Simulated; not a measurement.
# TiO2: energy landscapes, part 2 of 3

The task, for TiO2: break the symmetry and see whether a relaxation comes back and disturb the structure and relax it again.

DFT r2SCAN, scalar-relativistic, plane waves, PAW. The steps go on from the part before.

### Step 5. Relaxing from there

input.yaml reads:

```yaml
crystal:
  lattice:
    - [-1.8889722088, 1.8889722088, 4.7913989332]
    - [1.8889722088, -1.8889722088, 4.7913989332]
    - [1.8889722088, 1.8889722088, -4.7913989332]
  atoms:
    - { symbol: Ti, position: [0.0059090489, 0.0925905147, 0.0931773116] }
    - { symbol: Ti, position: [0.7579376326, 0.2156772435, 0.4293240632] }
    - { symbol: O, position: [0.2490449984, 0.1541138157, -0.0081617454] }
    - { symbol: O, position: [0.9485837439, 0.439781165, 0.5059591204] }
    - { symbol: O, position: [0.5064057287, 0.0362993459, 0.447434632] }
    - { symbol: O, position: [0.7821188476, 0.8115379153, 0.0322666181] }
basis:
  ecutwfc: 500
kpoints:
  mp_grid: { grid: [8, 8, 8] }
hamiltonian:
  xc: r2scan
scf:
  occupations: { method: gaussian, width: 0.05 }
output:
  forces: true
  stress: true
  eigenvalues: true
relax:
  adjacent_minimum: "off"
  f_tol: 0.01
  max_steps: 80
  cell: { stress_tol: 0.1 }
```

Command:

```bash
$ dft run input.yaml --threads 2 --pin off --max-ram 5120MiB --backend cpu --events-out ev --progress --plain --runs-dir out
```

Output:

```text
Warning: RAYON_NUM_THREADS=2 ignored (pool sized by the plan → 2); use --threads N
basis.fft_grid_basis auto: the FFT boxes are laid along the combinations [[1, 0, 1], [0, 1, 1], [0, 0, 1]] of the cell's own vectors, 3.778, 3.778 and 5.486 Å long. The dense box has 30×30×45 points. Along the cell's own vectors, as sized, it would have 45×45×45, 2.25 times as many. basis.fft_grid_basis: typed keeps the cell's own vectors: state it where this run's energies or levels are differenced outside the engine with another run's, or held beside a run that keeps those vectors.
Engine: dft, x86_64-unknown-linux-gnu
Pseudopotentials: kind: paw
Pseudopotential: Ti, paw, valence charge 12, recommended cutoff 500 eV (meta_gga), Ti.paw
Pseudopotential: O, paw, valence charge 6, recommended cutoff 500 eV (meta_gga), O.paw
Functional definition: r2SCAN
  parameter k0 = 0.174
  parameter k1 = 0.065
  parameter a1 = 4.9479
  exchange = r2scan_x(k0 = k0, k1 = k1, a1 = a1)
  correlation = r2scan_c
Crystal: 6 atoms, lattice volume = 68.387 Å³
Basis set: ecut = 500 eV, 1693 PW (Γ), FFT grids on a1+a3, a2+a3, a3, exchange–correlation on 120×120×180 points (64 copies of the dense FFT grid, shifted against one another)
Bands: 30, of which v1, the nominal top of the filled ones, is band 24 counted from 1 (23 counted from 0)
Symmetry: 1 space group operations
Space group: P1 (ITA 1), of the structure as read, at distance tolerance 4.1e-5 Å
k-points: 260 of 512 (time reversal used)
Non-local potential: Ti, projectors of the file, l = 0: 3, l = 1: 2, l = 2: 3, l = 3: 1
Non-local potential: O, projectors of the file, l = 0: 2, l = 1: 2, l = 2: 1
PAW form: soft (Blöchl's): semilocal exchange-correlation on the pseudo side does not see the compensation charge
PAW frozen core: Ti, regenerated for the run's functional (the file was generated under x = pbe(κ = 0.804, μ = 0.2195149727645171), c = pbe(β = 0.06672455060314922))
PAW frozen core: O, regenerated for the run's functional (the file was generated under x = pbe(κ = 0.804, μ = 0.2195149727645171), c = pbe(β = 0.06672455060314922))
PAW one-centre angular grid: Ti, 590 points (default); XC on 160 Gauss nodes
PAW one-centre angular grid: O, 302 points (default); XC on 160 Gauss nodes
Initial density: superposition of atomic densities (neutral atoms: chi_scale 0, normalization atom), corrected by the library's trained network
Initial wavefunctions: pseudopotential atomic-orbital guess
Functional: x = r2scan, c = r2scan; τ floored in thin density (d = 2e-4 eV/Å³)
SCF iter   1: F=—  HF=-7288.538417 eV  |F-HF|=—  |Δ(HF+E_count)|=         —  Δρ=2.32e-2  dr2=4.38e-1  dr2_τ=5.87e-1  ethr=1.77e-3  ⟨swp⟩=5.9  Hψ=33322  notcnv=0
preconditioner: auto → none  [insulator: Δε(μ)=3.180 eV  Ē_g=11.575 eV  σ=0.050 eV  W_gap=1.00  n_scr=14 (ndim 8)  ℏωp=25.4 eV  f_vac=0.105  D(μ)=0.00/eV (n_scr^D=0)  ε∞_Penn≈5.8]
SCF iter   2: F=—  HF=-7288.782622 eV  |F-HF|=—  |Δ(HF+E_count)|=   2.44e-1  Δρ=3.47e-2  dr2=8.76e-1  dr2_τ=8.66e-2  ethr=9.12e-4  ⟨swp⟩=3.0  Hψ=19196  notcnv=0  defer=414
SCF iter   3: F=—  HF=-7288.639295 eV  |F-HF|=—  |Δ(HF+E_count)|=   1.43e-1  Δρ=8.79e-3  dr2=3.29e-2  dr2_τ=2.00e-3  ethr=9.12e-4  ⟨swp⟩=2.5  Hψ=11673  notcnv=0  defer=414
SCF iter   4: F=—  HF=-7288.636491 eV  |F-HF|=—  |Δ(HF+E_count)|=   2.80e-3  Δρ=3.01e-3  dr2=5.19e-3  dr2_τ=5.31e-4  ethr=6.85e-5  ⟨swp⟩=2.9  Hψ=15079  notcnv=0  defer=400
SCF iter   5: F=—  HF=-7288.636145 eV  |F-HF|=—  |Δ(HF+E_count)|=   3.46e-4  Δρ=1.35e-3  dr2=1.28e-3  dr2_τ=1.17e-4  ethr=1.08e-5  ⟨swp⟩=2.0  Hψ=11633  notcnv=0  defer=400
SCF iter   6: F=—  HF=-7288.635962 eV  |F-HF|=—  |Δ(HF+E_count)|=   1.83e-4  Δρ=3.16e-4  dr2=4.17e-5  dr2_τ=7.88e-6  ethr=2.66e-6  ⟨swp⟩=2.0  Hψ=10298  notcnv=0  defer=400
SCF iter   7: F=—  HF=-7288.635971 eV  |F-HF|=—  |Δ(HF+E_count)|=   8.92e-6  Δρ=2.10e-4  dr2=2.63e-5  dr2_τ=2.26e-6  ethr=8.70e-8  ⟨swp⟩=2.0  Hψ=12827  notcnv=0  defer=400
SCF iter   8: F=—  HF=-7288.635968 eV  |F-HF|=—  |Δ(HF+E_count)|=   3.01e-6  Δρ=3.58e-5  dr2=4.23e-7  dr2_τ=7.43e-8  ethr=5.47e-8  ⟨swp⟩=2.0  Hψ=10488  notcnv=0  defer=400
SCF iter   9: F=—  HF=-7288.635968 eV  |F-HF|=—  |Δ(HF+E_count)|=   2.52e-7  Δρ=2.88e-5  dr2=6.35e-7  dr2_τ=5.28e-8  ethr=2.08e-10  ⟨swp⟩=10.0  Hψ=36072  notcnv=0
SCF iter  10: F=-7288.635968 eV  HF=-7288.635968 eV  |F-HF|=6.79e-8  |Δ(HF+E_count)|=   9.33e-8  Δρ=9.99e-6  dr2=7.90e-8  dr2_τ=3.48e-9  ethr=2.08e-10  ⟨swp⟩=3.0  Hψ=28290  notcnv=0
SCF 1 converged in 10 iterations: F = -7288.635968 eV  dr2 = 7.90e-8
relax step   1: F+E_penalty+E_count = -7288.63596776 eV  Δ(F+E_penalty+E_count) = +0.000e0 eV  max|allowed force component| = 1.185e1 eV/Å  Δτ_max = 0.0000 Å  P = +33.219 GPa  Ω = 68.387 Å³  (10 SCF iters, dr2 threshold 1.00e-7 eV, accepted)
Crystal: 6 atoms, lattice volume = 70.182 Å³
Basis set: ecut = 500 eV, 1753 PW (Γ), FFT grids on a1+a3, a2+a3, a3, exchange–correlation on 120×120×180 points (64 copies of the dense FFT grid, shifted against one another)
Initial density: handed on by an earlier stage of this run
Initial wavefunctions: those handed on with the density
iter 1 solved again at ethr=1.20e-3 eV; its pass at ethr=3.10e-3 eV (dr2=5.78e-1 eV) is discarded
SCF iter   1: F=—  HF=-7291.009562 eV  |F-HF|=—  |Δ(HF+E_count)|=         —  Δρ=3.09e-2  dr2=5.78e-1  dr2_τ=4.69e0  ethr=1.20e-3  ⟨swp⟩=1.0  Hψ=49382  notcnv=0
preconditioner: auto → Resta (q_TF=auto, 2.561 Å⁻¹)  ε∞=6.2  [insulator: Δε(μ)=2.932 eV  Ē_g=10.964 eV  σ=0.050 eV  W_gap=1.00  n_scr=18 (ndim 8)  ℏωp=25.1 eV  f_vac=0.115  D(μ)=0.00/eV (n_scr^D=0)  ε∞_Penn≈6.2]
SCF iter   2: F=—  HF=-7291.473185 eV  |F-HF|=—  |Δ(HF+E_count)|=   4.64e-1  Δρ=1.49e-2  dr2=8.70e-2  dr2_τ=2.01e-2  ethr=1.20e-3  ⟨swp⟩=3.2  Hψ=16533  notcnv=0  defer=71
SCF iter   3: F=—  HF=-7291.470759 eV  |F-HF|=—  |Δ(HF+E_count)|=   2.43e-3  Δρ=7.00e-3  dr2=2.55e-2  dr2_τ=2.74e-3  ethr=1.81e-4  ⟨swp⟩=2.6  Hψ=14134  notcnv=0  defer=301
SCF iter   4: F=—  HF=-7291.471872 eV  |F-HF|=—  |Δ(HF+E_count)|=   1.11e-3  Δρ=2.47e-3  dr2=3.77e-3  dr2_τ=5.69e-4  ethr=5.31e-5  ⟨swp⟩=2.0  Hψ=13422  notcnv=0  defer=301
SCF iter   5: F=—  HF=-7291.471959 eV  |F-HF|=—  |Δ(HF+E_count)|=   8.74e-5  Δρ=9.14e-4  dr2=5.92e-4  dr2_τ=4.97e-5  ethr=7.86e-6  ⟨swp⟩=2.0  Hψ=12897  notcnv=0  defer=301
SCF iter   6: F=—  HF=-7291.472082 eV  |F-HF|=—  |Δ(HF+E_count)|=   1.23e-4  Δρ=4.99e-4  dr2=1.53e-4  dr2_τ=2.25e-5  ethr=1.23e-6  ⟨swp⟩=2.0  Hψ=11821  notcnv=0  defer=301
SCF iter   7: F=—  HF=-7291.472077 eV  |F-HF|=—  |Δ(HF+E_count)|=   4.82e-6  Δρ=1.70e-4  dr2=1.90e-5  dr2_τ=2.07e-6  ethr=3.19e-7  ⟨swp⟩=2.0  Hψ=11250  notcnv=0  defer=301
SCF iter   8: F=—  HF=-7291.472083 eV  |F-HF|=—  |Δ(HF+E_count)|=   5.45e-6  Δρ=9.34e-5  dr2=6.20e-6  dr2_τ=7.20e-7  ethr=3.96e-8  ⟨swp⟩=2.0  Hψ=11667  notcnv=0  defer=301
SCF iter   9: F=-7291.472083 eV  HF=-7291.472083 eV  |F-HF|=1.40e-7  |Δ(HF+E_count)|=   4.51e-8  Δρ=2.55e-5  dr2=5.18e-7  dr2_τ=4.74e-8  ethr=1.25e-9  ⟨swp⟩=8.1  Hψ=34070  notcnv=0
SCF 2 converged in 9 iterations: F = -7291.472083 eV  dr2 = 5.18e-7
relax step   2: F+E_penalty+E_count = -7291.47208310 eV  Δ(F+E_penalty+E_count) = -2.836e0 eV  max|allowed force component| = 5.052e0 eV/Å  Δτ_max = 0.1959 Å  P = +10.585 GPa  Ω = 70.182 Å³  energy of the carried Pulay correction = -1.824e-3 eV  (9 SCF iters, dr2 threshold 6.00e-7 eV, accepted)
Crystal: 6 atoms, lattice volume = 65.822 Å³
Basis set: ecut = 500 eV, 1671 PW (Γ), FFT grids on a1+a3, a2+a3, a3, exchange–correlation on 120×120×180 points (64 copies of the dense FFT grid, shifted against one another)
iter 1 solved again at ethr=1.53e-3 eV; its pass at ethr=3.10e-3 eV (dr2=7.36e-1 eV) is discarded
SCF iter   1: F=—  HF=-7292.146647 eV  |F-HF|=—  |Δ(HF+E_count)|=         —  Δρ=3.53e-2  dr2=7.31e-1  dr2_τ=5.55e0  ethr=1.53e-3  ⟨swp⟩=1.0  Hψ=51246  notcnv=0
preconditioner: auto → none  [insulator: Δε(μ)=2.877 eV  Ē_g=10.930 eV  σ=0.050 eV  W_gap=1.00  n_scr=14 (ndim 8)  ℏωp=25.9 eV  f_vac=0.082  D(μ)=0.00/eV (n_scr^D=0)  ε∞_Penn≈6.6]
SCF iter   2: F=—  HF=-7292.585224 eV  |F-HF|=—  |Δ(HF+E_count)|=   4.39e-1  Δρ=2.90e-2  dr2=5.33e-1  dr2_τ=5.94e-2  ethr=1.52e-3  ⟨swp⟩=3.1  Hψ=16836  notcnv=0
SCF iter   3: F=—  HF=-7292.492143 eV  |F-HF|=—  |Δ(HF+E_count)|=   9.31e-2  Δρ=1.17e-2  dr2=4.94e-2  dr2_τ=6.15e-3  ethr=1.11e-3  ⟨swp⟩=2.3  Hψ=12913  notcnv=0  defer=55
SCF iter   4: F=—  HF=-7292.491598 eV  |F-HF|=—  |Δ(HF+E_count)|=   5.45e-4  Δρ=4.40e-3  dr2=4.00e-3  dr2_τ=7.54e-4  ethr=1.03e-4  ⟨swp⟩=2.0  Hψ=11185  notcnv=0  defer=386
SCF iter   5: F=—  HF=-7292.493859 eV  |F-HF|=—  |Δ(HF+E_count)|=   2.26e-3  Δρ=1.56e-3  dr2=1.38e-3  dr2_τ=1.34e-4  ethr=8.34e-6  ⟨swp⟩=2.7  Hψ=14429  notcnv=0  defer=386
SCF iter   6: F=—  HF=-7292.493761 eV  |F-HF|=—  |Δ(HF+E_count)|=   9.85e-5  Δρ=6.17e-4  dr2=9.09e-5  dr2_τ=2.11e-5  ethr=2.87e-6  ⟨swp⟩=2.0  Hψ=10639  notcnv=0  defer=386
SCF iter   7: F=—  HF=-7292.493790 eV  |F-HF|=—  |Δ(HF+E_count)|=   2.92e-5  Δρ=2.17e-4  dr2=2.62e-5  dr2_τ=3.38e-6  ethr=1.89e-7  ⟨swp⟩=2.7  Hψ=13385  notcnv=0  defer=386
SCF iter   8: F=—  HF=-7292.493787 eV  |F-HF|=—  |Δ(HF+E_count)|=   2.79e-6  Δρ=7.68e-5  dr2=2.79e-6  dr2_τ=3.59e-7  ethr=5.45e-8  ⟨swp⟩=2.0  Hψ=10844  notcnv=0  defer=386
SCF iter   9: F=-7292.493787 eV  HF=-7292.493787 eV  |F-HF|=9.29e-8  |Δ(HF+E_count)|=   1.70e-7  Δρ=2.57e-5  dr2=2.27e-7  dr2_τ=3.57e-8  ethr=1.25e-9  ⟨swp⟩=9.3  Hψ=34343  notcnv=0
SCF 3 converged in 9 iterations: F = -7292.493787 eV  dr2 = 2.27e-7
relax step   3: F+E_penalty+E_count = -7292.49378679 eV  Δ(F+E_penalty+E_count) = -1.022e0 eV  max|allowed force component| = 1.173e0 eV/Å  Δτ_max = 0.2000 Å  P = +10.509 GPa  Ω = 65.822 Å³  energy of the carried Pulay correction = +2.691e-3 eV  (9 SCF iters, dr2 threshold 6.00e-7 eV, accepted)
[... 14 lines left out ...]
relax step   4: F+E_penalty+E_count = -7292.65854998 eV  Δ(F+E_penalty+E_count) = -1.648e-1 eV  max|allowed force component| = 1.089e-1 eV/Å  Δτ_max = 0.1349 Å  P = -0.257 GPa  Ω = 68.717 Å³  energy of the carried Pulay correction = -3.394e-4 eV  (9 SCF iters, dr2 threshold 6.00e-7 eV, accepted)
[... 11 lines left out ...]
relax step   5: F+E_penalty+E_count = -7292.66312841 eV  Δ(F+E_penalty+E_count) = -4.578e-3 eV  max|allowed force component| = 5.141e-3 eV/Å  Δτ_max = 0.0164 Å  P = -0.031 GPa  Ω = 68.431 Å³  energy of the carried Pulay correction = -4.498e-5 eV  (7 SCF iters, dr2 threshold 6.00e-7 eV, accepted)
[... 11 lines left out ...]
relax step   6: F+E_penalty+E_count = -7292.66316322 eV  Δ(F+E_penalty+E_count) = -3.481e-5 eV  max|allowed force component| = 3.742e-3 eV/Å  Δτ_max = 0.0030 Å  P = +0.004 GPa  Ω = 68.416 Å³  energy of the carried Pulay correction = -2.949e-5 eV  (7 SCF iters, dr2 threshold 3.64e-8 eV, accepted)
Initial wavefunctions: pseudopotential atomic-orbital guess (no wavefunctions were taken with the density)
iter 1 solved again at ethr=6.37e-9 eV; its pass at ethr=3.10e-3 eV (dr2=3.06e-6 eV) is discarded
SCF iter   1: F=—  HF=-7292.663185 eV  |F-HF|=—  |Δ(HF+E_count)|=         —  Δρ=5.14e-5  dr2=3.21e-8  dr2_τ=1.53e-9  ethr=6.37e-9  ⟨swp⟩=3.9  Hψ=56770  notcnv=0
SCF iter   2: F=—  HF=-7292.663185 eV  |F-HF|=—  |Δ(HF+E_count)|=   3.38e-7  Δρ=2.57e-5  dr2=8.15e-9  dr2_τ=2.17e-7  ethr=6.68e-11  ⟨swp⟩=2.0  Hψ=10922  notcnv=0
SCF iter   3: F=—  HF=-7292.663184 eV  |F-HF|=—  |Δ(HF+E_count)|=   1.83e-6  Δρ=3.36e-6  dr2=7.71e-9  dr2_τ=9.59e-10  ethr=1.70e-11  ⟨swp⟩=2.0  Hψ=11959  notcnv=0
SCF iter   4: F=-7292.663184 eV  HF=-7292.663184 eV  |F-HF|=5.37e-11  |Δ(HF+E_count)|=   4.05e-9  Δρ=2.53e-7  dr2=1.30e-11  dr2_τ=1.27e-11  ethr=1.00e-12  ⟨swp⟩=3.9  Hψ=31985  notcnv=0
SCF 7 converged in 4 iterations: F = -7292.663184 eV  dr2 = 1.30e-11
relax step   7: F+E_penalty+E_count = -7292.66318362 eV  Δ(F+E_penalty+E_count) = -2.041e-5 eV  max|allowed force component| = 3.743e-3 eV/Å  Δτ_max = 0.0000 Å  P = -0.062 GPa  Ω = 68.416 Å³  stress off target by 9.16e-2 GPa  SCF on the basis re-selected at this cell (its energy is not comparable with the rows above)  (4 SCF iters)
basis re-selected at this cell: Δ(F+E_penalty+E_count) = -2.041e-5 eV, ΔP = -0.066 GPa vs the last step (what re-selecting the basis moved, of the pressure what is left beyond the Pulay correction that the steps carried, after the strain that the cell walked since its last selection, with what the two solves' SCF thresholds leave and, on support functions, any second-order correction that the steps lacked; it is no measure of the basis error at this ecutwfc). This SCF's stress stands 9.16e-2 GPa from its target on what of the cell is left free (relax.cell.stress_tol is 1.00e-1 GPa) and its largest allowed force component is 3.74e-3 eV/Å (relax.f_tol is 1.00e-2 eV/Å): within both
SCF converged after 4 iterations
Free energy (F): -7292.663184 eV
Harris-Foulkes:  -7292.663184 eV  (|F-HF|=5.37e-11)
Internal energy: -7292.663184 eV  (E = F + TS)
E sigma→0 (E₀):  -7292.663184 eV
Fermi energy:    8.153855 eV
--- Per-component energies (eV) ---
  E_band       = -508.129244
  E_kinetic    = 1251.677878
  E_local      = -3571.940182  (includes V_loc(G=0)·N_el)
  E_nonlocal   = 191.962255
  E_hartree    = 1382.964209
  E_xc         = -482.704406
  E_vxc        = -693.303987  (∫ρ·V_xc dr)
  E_paw        = -2747.610821  (= ΣΔE_a)
  E_vpaw       = -498.320217  (= ΣTr[D̂ρ^β])
  E_aug_tail   = 0.004392  (compensation charges beyond the density's cutoff)
  E_vtau       = 45.862194  (kinetic-family band-sum trace: ∫τ·v_τ [+ j·A + Jᵃ·Aᵃ] dr)
  E_ewald      = -3316.381831
  E_core_change = -0.634678  (= ΣΔE_core)
  E_smearing   = -0.000000  (= −TS)
  E_closure    = 0.000000  (closes the sum)
  Σ components = -7292.663184   (vs F -7292.663184, Δ=0.00e0)
--- Forces (eV/Å), atoms counted from 1 ---
  atom   1  Ti    -0.00153769    -0.00037073    -0.00068910
  atom   2  Ti     0.00095046    -0.00040706     0.00049507
  atom   3  O      0.00350463     0.00211221    -0.00012363
  atom   4  O     -0.00192612    -0.00131714     0.00040303
  atom   5  O     -0.00374340    -0.00150696    -0.00028692
  atom   6  O      0.00275188     0.00148935     0.00020133
  max |Σ_I F_I| component: 3.24e-7 eV/Å
--- Stress (GPa, compression-positive) ---
       -0.041630      -0.001131      -0.025767
       -0.001131      -0.072352       0.010545
       -0.025767       0.010545      -0.073159
  P = ⅓ Tr σ = -0.0624 GPa (-0.624 kbar)
--- Band table (eV; the first three rows and the last of 260) ---
  k-point 0: bands = ["-51.6945", "-51.6360", "-27.0926", "-26.8522", "-26.8521", "-26.7836", "-26.7835", "-26.6978", "-11.7627", "-10.7505", "-10.6267", "-10.2736", "2.8423", "3.0199", "3.0199", "3.3825", "4.8167", "4.8176", "4.8524", "6.0851", "6.1167", "6.1177", "6.4351", "6.4353", "9.4382", "10.1494", "11.3508", "11.3513", "11.3531", "11.3537"]
  k-point 1: bands = ["-51.6916", "-51.6375", "-27.0916", "-26.8816", "-26.8629", "-26.8005", "-26.7838", "-26.6927", "-11.6124", "-10.6589", "-10.5610", "-10.2287", "2.7155", "2.8191", "2.8336", "3.4118", "4.5210", "4.9283", "4.9955", "5.7635", "5.7841", "5.7869", "6.1570", "6.6023", "10.0293", "10.2326", "10.7580", "11.0707", "11.1280", "11.3039"]
  k-point 2: bands = ["-51.6837", "-51.6423", "-27.0893", "-26.9457", "-26.8877", "-26.8417", "-26.7789", "-26.6924", "-11.2191", "-10.4517", "-10.3911", "-10.1247", "2.2590", "2.4897", "2.7404", "3.6061", "4.0044", "4.3228", "4.5209", "4.8879", "5.0510", "5.9181", "6.2874", "6.6749", "10.2600", "10.4151", "10.8346", "11.0138", "11.0733", "11.6127"]
  k-point 259: bands = ["-51.6654", "-51.6652", "-26.8988", "-26.8986", "-26.8745", "-26.8744", "-26.7610", "-26.7610", "-11.1904", "-11.1902", "-10.5384", "-10.5381", "3.1065", "3.1068", "3.1083", "3.1093", "4.8451", "4.8454", "5.5147", "5.5149", "5.6188", "5.6194", "6.7879", "6.7880", "9.7818", "9.7823", "11.0966", "11.0986", "11.6193", "11.6217"]
--- Relaxed structure (6 steps of the walk, 6 accepted, 1 SCFs on fresh bases) ---
  F+E_penalty+E_count = -7292.66318362 eV   max|allowed force component| = 3.743e-3 eV/Å   (the final SCF, on the basis selected at the relaxed cell)
  cell:  # Å, volume = 68.4156 Å³
    - [-1.889306559999702, 1.8892970018347495, 4.793597510245351]
    - [1.8883043046383348, -1.8889759032991644, 4.793075788141096]
    - [1.889336437400226, 1.8890057806996883, -4.7934709196152525]
  atoms:
    - { symbol: Ti, position: [6.168360358769157e-5, 0.0002006724048386298, 0.0002197054823875208] }
    - { symbol: Ti, position: [0.7499716974859763, 0.2498215135692112, 0.49983248932083735] }
    - { symbol: O, position: [0.20716766375969012, 0.20665157098947787, -0.0006506902033948776] }
    - { symbol: O, position: [0.957463924604486, 0.45735759108676666, 0.5003512658780158] }
    - { symbol: O, position: [0.5428180231658407, 0.0433507873196787, 0.5006344369529521] }
    - { symbol: O, position: [0.7925170074804184, 0.7926178647300265, -0.0003872075307984877] }
```

Run time: 14 min. Hardware: 2 threads of Intel Xeon at 2.50GHz (Skylake/Cascade Lake), shared host; peak memory 0.92 GiB.

Step by step:

| step | E - E(step 1) (eV/cell) | largest force component (eV/Å) | pressure (GPa) | volume (Å³) |
| --- | --- | --- | --- | --- |
| 1 | 0.0000 | 11.8495 | 33.22 | 68.39 |
| 2 | -2.8361 | 5.0522 | 10.59 | 70.18 |
| 3 | -3.8578 | 1.1730 | 10.51 | 65.82 |
| 4 | -4.0226 | 0.1089 | -0.26 | 68.72 |
| 5 | -4.0272 | 0.0051 | -0.03 | 68.43 |
| 6 | -4.0272 | 0.0037 | 0.00 | 68.42 |
| 7 | -4.0272 | 0.0037 | -0.06 | 68.42 |

Step 1 is the start. Step 7 repeats the geometry before it on a plane-wave basis chosen anew for that cell, so its energy need not be comparable with the rows above.

|  | before | after | change |
| --- | --- | --- | --- |
| a (Å) | 5.486 | 5.488 | 0.0 % |
| b (Å) | 5.486 | 5.487 | 0.0 % |
| c (Å) | 5.486 | 5.488 | 0.0 % |
| α (°) | 139.72 | 139.73 | 0.0 % |
| β (°) | 139.72 | 139.73 | 0.0 % |
| γ (°) | 58.28 | 58.26 | 0.0 % |
| volume (Å³/atom) | 11.40 | 11.40 | 0.0 % |
| shortest distance (Å) | 1.562 | 1.933 | +23.7 % |
| space group (0.01 Å) | P1 | I4_1/amd | changed |

(Part 2 of 3 ends here.)
